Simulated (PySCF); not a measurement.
# HO2 (hydroperoxy) at UCCSD(T)/6-311++G(2d,2p)

What is the vertical ionisation energy of HO2 (hydroperoxy) at UCCSD(T)/6-311++G(2d,2p)? 

The calculation is run with PySCF 2.14.0.

**Experimental background.**

Laser magnetic resonance on the gaseous radical gives the rotational constants. An early determination, taken from a reference work, has A = 20.358 ± 0.003 cm⁻¹, B = 1.1179 ± 0.0008 cm⁻¹ and C = 1.0567 ± 0.0005 cm⁻¹ [3].

Matrix-isolation spectroscopy gives the vibrational fundamentals. A reference work lists the O–H stretch at 3414 cm⁻¹, the bend at 1389 cm⁻¹ and the O–O stretch at 1101 cm⁻¹ [8]. Infrared spectra of carbon-doped solid argon at 10 K, irradiated with vacuum-ultraviolet light, show a band at 1388.5 cm⁻¹ that is assigned to HOO and labelled ν₁ [7]. Its position is that of the bend, usually numbered ν₂. The O–H stretch needs the most care in a comparison: a harmonic calculation on the free molecule should lie higher by roughly 250 cm⁻¹, mostly through anharmonicity, with a matrix shift of some 20 cm⁻¹ included.

Electron spectroscopy of the gas gives a vertical ionisation energy of 11.5 eV for the outermost valence shell [1]. Another reference work gives a first ionisation energy of 11.35 ± 0.01 eV [2]. The lower figure is what would be expected of an adiabatic threshold, so the two need not conflict.

Thermochemical compilations give the enthalpy of formation of the gas from the elements. One evaluation has 15.2 kJ/mol at 0 K and 12.3 kJ/mol at 298 K [4]. An older 298 K value of 13.8 ± 3.3 kJ/mol [6] agrees with the latter within its uncertainty, whereas another old value, 22.2 ± 8 kJ/mol [5], is too high. Zero-point motion raises the 0 K enthalpy by roughly 15 kJ/mol over a purely electronic reaction energy, because the radical holds more zero-point energy than the H₂ and O₂ from which it is formed.

Sources

[1] a printed reference work, on molecular photoionization in astrophysics and aeronomy
[2] a printed reference work, on ionisation energies of gas-phase atoms and small molecules
[3] a printed reference work, on laser magnetic resonance spectra of gaseous free radicals
[4] a printed reference work, on gas-phase enthalpies of formation of atmospheric species
[5] a printed reference work, on heats of formation of free radicals
[6] a printed reference work, on standard thermodynamic properties of minerals and gases
[7] "Laboratory experiments on the low temperature formation of carbonaceous grains in the ISM" (2017, arXiv:1710.08445)
[8] a printed reference work, on vibrational frequencies of small inorganic molecules

This is context; the session makes no direct comparison.

## 1. The system as given

HO2: 3 atoms, total charge 0, spin state doublet. SMILES: `[O]O`. The shape is that of a GFN2-xTB optimisation.

Bond lengths: O1–O2 1.302 Å, O2–H3 0.983 Å. Angles: O1–O2–H3 108.4°.

## 2. The energy at UCCSD(T)/6-311++G(2d,2p)

job.py

```python
from pyscf import gto, cc

mol = gto.M(
    atom='''
O     -0.692509     1.790534    -0.177956
O     -0.453175    -0.654903    -0.318324
H      1.145684    -1.135631     0.496280
''',
    basis='6-311++g(2d,2p)',
    spin=1,
    unit='bohr',
    max_memory=1860,
    verbose=3,
)

mf = mol.UHF()
mf.conv_tol = 1e-10
mf.kernel()
if not mf.converged:
    mf = mf.newton().run(mf.mo_coeff, mf.mo_occ)

mycc = cc.CCSD(mf, frozen=2)
mycc.kernel()
e_t = mycc.ccsd_t()
e_tot = mycc.e_tot + e_t
print('E(%s) = %.9f' % ('CCSD(T)', e_tot))
```

The run is started by

```sh
OMP_NUM_THREADS=1 python job.py
```

The program printed:

```text
converged SCF energy = -150.227688587324  <S^2> = 0.76253536  2S+1 = 2.0124963
E(UCCSD) = -150.6451322744956  E_corr = -0.4174436871712972
UCCSD(T) correction = -0.0149732215208698
E(CCSD(T)) = -150.660105496
```

Run time: 19 s. Hardware: 1 thread of Arm Neoverse V2, shared host; peak memory 0.76 GiB.

## 3. The singlet cation

run.py

```python
from pyscf import gto, cc

system = gto.M(
    atom=[
    ('O', (-0.366460, 0.947510, -0.094170)),
    ('O', (-0.239810, -0.346560, -0.168450)),
    ('H', (0.606270, -0.600950, 0.262620)),
],
    max_memory=1860,
    basis='6-311++g(2d,2p)',
    verbose=3,
    charge=1,
)

mf = system.RHF()
mf.conv_tol = 1e-10
mf.kernel()
if not mf.converged:
    mf = mf.newton().run(mf.mo_coeff, mf.mo_occ)

mycc = cc.CCSD(mf, frozen=2)
mycc.kernel()
e_t = mycc.ccsd_t()
e_final = mycc.e_tot + e_t
print('E(%s) = %.9f' % ('CCSD(T)', e_final))
```

The run is started by

```sh
OMP_NUM_THREADS=1 python run.py
```

The program printed:

```text
converged SCF energy = -149.761509348667
E(CCSD) = -150.2096010173499  E_corr = -0.448091668683165
CCSD(T) correction = -0.0255454752612456
E(CCSD(T)) = -150.235146493
```

Run time: 4.8 s. Hardware: 1 thread of Arm Neoverse V2, shared host; peak memory 0.23 GiB.

## 4. Outcome

Level: UCCSD(T)/6-311++G(2d,2p), 2 core orbitals frozen.

| quantity | value |
| --- | --- |
| doublet HO2: total energy | -150.66011 Eh |
| doublet HO2: dipole moment (Hartree–Fock density) | 2.09 D |
| doublet HO2: HOMO energy (Hartree–Fock orbitals) (highest over α and β) | -13.05 eV |
| doublet HO2: LUMO energy (Hartree–Fock orbitals) (lowest over α and β) | 1.18 eV |
| doublet HO2: correlation energy (2 core orbitals frozen) | -432.4 mEh |
| doublet HO2: (T) correction | -14.97 mEh |
| doublet HO2: ⟨S²⟩ of the reference determinant | 0.763 |
| doublet HO2: T1 diagnostic | 0.032 |
| singlet cation: total energy | -150.23515 Eh |
| singlet cation: HOMO energy (Hartree–Fock orbitals) | -25.73 eV |
| singlet cation: LUMO energy (Hartree–Fock orbitals) | -10.55 eV |
| singlet cation: HOMO–LUMO gap (Hartree–Fock orbitals) | 15.18 eV |
| singlet cation: correlation energy (2 core orbitals frozen) | -473.6 mEh |
| singlet cation: (T) correction | -25.55 mEh |
| singlet cation: T1 diagnostic | 0.040 |
| vertical ionisation energy (to the singlet cation) | 11.564 eV |

**Reading.** The vertical ionisation energy comes to 11.56 eV (267 kcal/mol). Only the singlet of the ionised species was computed; a triplet could lie lower. The triples (doublet HO2) make up 3.5 % of the correlation energy. The T1 diagnostic (singlet cation) of 0.040 is above the customary mark for such species, so a single reference may not serve. Mulliken charges (singlet cation) of the mean-field density run from +0.16 on O2 to +0.45 on O1; in a basis this large or diffuse they mean little. The triples (singlet cation) make up 5.4 % of the correlation energy.
